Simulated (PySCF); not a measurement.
# NO2 (nitrogen dioxide): U-r2SCAN/STO-6G

Aim: the vertical ionisation energy of NO2 (nitrogen dioxide) at U-r2SCAN/STO-6G, from 2 runs. 

The calculation is run with PySCF 2.14.0.

17 further runs of the same task are left out: 7 that didn't finish, 10 set aside as unsound or not needed.

**What is known from experiment.**

Nitrogen dioxide is a bent molecule. In the gas phase, a compiled structure gives an N–O bond length of 1.188 ± 0.005 Å and an O–N–O angle of 134.10 ± 0.25° [4].

Its compiled enthalpy of formation from the elements, for the ideal gas at 0 K, is 8.59 ± 0.2 kcal/mol [1]. At 298 K, reference works give 34.23 ± 0.5 kJ/mol [2] and 7.93 kcal/mol [3]. The second of these is about 33 kJ/mol, so the two differ by roughly 1 kJ/mol, more than the uncertainty attached to the first. The molar heat capacity of the gas at constant volume is listed as 6.9 cal/(mol K) at room temperature [8].

The first adiabatic ionisation energy is 9.586 ± 0.002 eV [6] and the electron affinity 2.273 eV [7], both compiled values. The gas-phase proton affinity is tabulated as 591.0 kJ/mol [5]. For the oxygen 1s level, a compilation of gas-phase photoelectron data gives a binding energy of 541.3 eV [11].

The permanent electric dipole moment is listed as 0.316 × 10⁻¹⁸ esu cm, and the mean polarisability volume as 30.2 × 10⁻²⁵ cm³ [9].

In the near infrared, the ν₁+3ν₃ combination band of the main isotopologue, ¹⁶O¹⁴N¹⁶O, is centred at 5984.7 cm⁻¹, a value quoted from earlier work [10]. The same band of ¹⁸O¹⁴N¹⁸O was first observed at 5854 cm⁻¹, with a Fourier-transform spectrometer coupled to an optical cavity that lengthens the absorption path [10]. That measurement was made at room temperature on a gas mixture at a total pressure of 8.2 mbar, prepared by oxygen exchange between NO₂ and H₂¹⁸O [10]. Replacing both oxygen atoms thus lowers the band centre by about 131 cm⁻¹. Because of anharmonicity, both centres lie below the corresponding sums of harmonic wavenumbers.

Sources

[1] a printed reference work, on enthalpies of formation of small gas molecules
[2] a printed reference work, on thermodynamic properties of minerals and nitrogen compounds
[3] a printed reference work, on thermochemical properties of nickel, niobium and nitrogen compounds
[4] a printed reference work, on bond lengths and angles of inorganic molecules
[5] a printed reference work, on gas-phase proton affinities and ionisation energies
[6] a printed reference work, on ionisation energies of gas-phase atoms and small molecules
[7] a printed reference work, on electron affinities and ionization of atoms and molecules
[8] a printed reference work, on kinetic theory and specific heats of gases
[9] a printed reference work, on physical properties of adsorbate gases and vapors
[10] "Experimental observation of the ν1+3ν3 combination bands of 16O14N18O and 18O14N18O in the near infrared spectral region" (2024, doi:10.1016/j.heliyon.2024.e24853)
[11] a printed reference work, on core-level binding energies from photoelectron spectroscopy

This is context; the session makes no direct comparison.

## (1) The molecule

The species is NO2 (3 atoms), meant as a doublet with charge 0. SMILES: `[O]N=O`. Geometry: relaxed at PBE0-D4/def2-TZVP.

Bond lengths: O1–N2 1.183 Å, N2–O3 1.183 Å. Angles: O1–N2–O3 134.8°.

## (2) A single-point energy at U-r2SCAN/STO-6G

Input file geometry.xyz:

```xyz
3

O      0.209760    -1.082190     0.000620
N     -0.265470    -0.009110    -0.145890
O      0.055690     1.091300     0.145270
```

Input file run.py:

```python
from pyscf import gto, dft

molecule = gto.M(
    atom='geometry.xyz',
    basis='sto-6g',
    spin=1,
    max_memory=1860,
    verbose=3,
    charge=0,
)

mf = dft.UKS(molecule, xc='r2scan')
mf.conv_tol = 1e-10
mf.grids.level = 5
mf.kernel()
if not mf.converged:
    mf = mf.newton().run(mf.mo_coeff, mf.mo_occ)

e_final = mf.e_tot
print('E = %.10f Eh' % e_final)
```

Run with:

```console
OMP_NUM_THREADS=1 python run.py
```

The program printed:

```text
WARN: HOMO -0.145916770358499 >= LUMO -0.145916770358497

converged SCF energy = -204.161695514927  <S^2> = 0.75134361  2S+1 = 2.0013432
E = -204.1616955149 Eh
```

Run time: 4.5 s. Hardware: 1 thread of Arm Neoverse V1, shared host; peak memory 0.19 GiB.

## (3) The singlet cation, same level

Input file run.py:

```python
from pyscf import gto, dft

mol = gto.M(
    atom='O 0.209760 -1.082190 0.000620; N -0.265470 -0.009110 -0.145890; O 0.055690 1.091300 0.145270',
    charge=1,
    verbose=4,
    basis='sto-6g',
    spin=0,
    max_memory=1860,
)

mf = dft.RKS(mol, xc='r2scan')
mf.conv_tol = 1e-10
mf.grids.level = 5
mf.kernel()
if not mf.converged:
    mf = mf.newton().run(mf.mo_coeff, mf.mo_occ)

energy = mf.e_tot
print('Final energy', energy)
```

Run with:

```console
OMP_NUM_THREADS=1 python run.py
```

The program printed:

```text
PySCF version 2.14.0

[INPUT] num. atoms = 3
[INPUT] num. electrons = 22
[INPUT] charge = 1
[INPUT] spin (= nelec alpha-beta = 2S) = 0
[INPUT] symmetry False subgroup None
[INPUT] Mole.unit = angstrom
[INPUT] Symbol           X                Y                Z      unit          X                Y                Z       unit  Magmom
[INPUT]  1 O      0.209760000000  -1.082190000000   0.000620000000 AA    0.396388951889  -2.045042714743   0.001171630197 Bohr   0.0
[INPUT]  2 N     -0.265470000000  -0.009110000000  -0.145890000000 AA   -0.501665594288  -0.017215404995  -0.275692144313 Bohr   0.0
[INPUT]  3 O      0.055690000000   1.091300000000   0.145270000000 AA    0.105238847877   2.062258119738   0.274520514116 Bohr   0.0

nuclear repulsion = 65.6205622004729
number of shells = 9
number of NR pGTOs = 90
number of NR cGTOs = 15
basis = sto-6g
ecp = {}

******** <class 'pyscf.dft.rks.RKS'> ********
method = RKS
initial guess = minao
damping factor = 0
level_shift factor = 0
DIIS = <class 'pyscf.scf.diis.CDIIS'>
diis_start_cycle = 1
diis_space = 8
diis_damp = 0
SCF conv_tol = 1e-10
SCF conv_tol_grad = None
SCF max_cycles = 50
direct_scf = True
direct_scf_tol = 1e-13
XC library pyscf.dft.libxc version 7.0.0
    S. Lehtola, C. Steigemann, M. J.T. Oliveira, and M. A.L. Marques.,  SoftwareX 7, 1–5 (2018)
XC functionals = r2scan
    J. W. Furness, A. D. Kaplan, J. Ning, J. P. Perdew, and J. Sun.,  J. Phys. Chem. Lett. 11, 8208-8215 (2020)
    J. W. Furness, A. D. Kaplan, J. Ning, J. P. Perdew, and J. Sun.,  J. Phys. Chem. Lett. 11, 9248-9248 (2020)
    J. W. Furness, A. D. Kaplan, J. Ning, J. P. Perdew, and J. Sun.,  J. Phys. Chem. Lett. 11, 8208-8215 (2020)
    J. W. Furness, A. D. Kaplan, J. Ning, J. P. Perdew, and J. Sun.,  J. Phys. Chem. Lett. 11, 9248-9248 (2020)
radial grids:
    Treutler-Ahlrichs [JCP 102, 346 (1995); DOI:10.1063/1.469408] (M4) radial grids

becke partition: Becke, JCP 88, 2547 (1988); DOI:10.1063/1.454033
pruning grids: <function nwchem_prune>
grids dens level: 5
symmetrized grids: False
atomic radii adjust function: <function treutler_atomic_radii_adjust>
small_rho_cutoff = 0
Set gradient conv threshold to 1e-05
Initial guess from minao.
tot grids = 128072
init E= -204.9980403628
  HOMO = -0.317061244537037  LUMO = -0.1459167703585  gap/eV = 4.65708
cycle= 1 E= -203.577263778433  delta_E= 1.42  |g|= 0.965  |ddm|= 2.92
  HOMO = -0.57925867552992  LUMO = -0.528171553133798  gap/eV = 1.39015
cycle= 2 E= -203.011891128972  delta_E= 0.565  |g|=  1.6  |ddm|= 2.88
  HOMO = -0.679679169111681  LUMO = -0.553172395654325  gap/eV = 3.44242
cycle= 3 E= -203.817701012157  delta_E= -0.806  |g|= 0.134  |ddm|= 2.04
  HOMO = -0.678140176810366  LUMO = -0.561844518618063  gap/eV = 3.16457
cycle= 4 E= -203.822242328005  delta_E= -0.00454  |g|= 0.0162  |ddm|= 0.137
  HOMO = -0.679826907953131  LUMO = -0.561834413165323  gap/eV = 3.21074
cycle= 5 E= -203.822200193146  delta_E= 4.21e-05  |g|= 0.0218  |ddm|= 0.0337
  HOMO = -0.679848073741043  LUMO = -0.561838977670005  gap/eV = 3.21119
cycle= 6 E= -203.822324992559  delta_E= -0.000125  |g|= 0.00171  |ddm|= 0.0227
  HOMO = -0.67976896800582  LUMO = -0.561855001790885  gap/eV = 3.20860
cycle= 7 E= -203.822325769296  delta_E= -7.77e-07  |g|= 0.00012  |ddm|= 0.00168
  HOMO = -0.679760027647687  LUMO = -0.561848993714369  gap/eV = 3.20852
cycle= 8 E= -203.822325772763  delta_E= -3.47e-09  |g|= 2.24e-05  |ddm|= 0.000106
  HOMO = -0.67975971709786  LUMO = -0.561849071849873  gap/eV = 3.20851
cycle= 9 E= -203.82232577289  delta_E= -1.27e-10  |g|= 5.44e-06  |ddm|= 2.09e-05
  HOMO = -0.679759467729991  LUMO = -0.561849138728476  gap/eV = 3.20850
cycle= 10 E= -203.822325772897  delta_E= -7.45e-12  |g|= 5.87e-08  |ddm|= 4.94e-06
  HOMO = -0.679759457791433  LUMO = -0.561849140174996  gap/eV = 3.20850
Extra cycle  E= -203.822325772897  delta_E=    0  |g|= 1.47e-07  |ddm|= 1.88e-07
converged SCF energy = -203.822325772897
Final energy -203.8223257728971
```

Run time: 3 s. Hardware: 1 thread of Arm Neoverse V1, shared host; peak memory 0.18 GiB.

## (4) What came out

At U-r2SCAN/STO-6G:

| quantity | value |
| --- | --- |
| doublet NO2: total energy | -204.16170 Eh |
| doublet NO2: dipole moment | 0.08 D |
| doublet NO2: HOMO energy (highest over α and β) | -3.09 eV |
| doublet NO2: LUMO energy (lowest over α and β) | -0.99 eV |
| doublet NO2: ⟨S²⟩ | 0.751 |
| singlet cation: total energy | -203.82233 Eh |
| singlet cation: HOMO energy | -18.50 eV |
| singlet cation: LUMO energy | -15.29 eV |
| singlet cation: HOMO–LUMO gap | 3.21 eV |
| vertical ionisation energy (to the singlet cation) | 9.235 eV |

The vertical ionisation energy comes to 9.23 eV (891 kJ/mol). Only the singlet of the ionised species was computed; a triplet could lie lower. In a minimal basis such a difference can be off by several eV, whatever the method. Mulliken charges (doublet NO2) run from -0.07 on O1 to +0.13 on N2; they depend strongly on the basis. Mulliken charges (singlet cation) run from +0.29 on O1 to +0.43 on N2; they depend strongly on the basis.
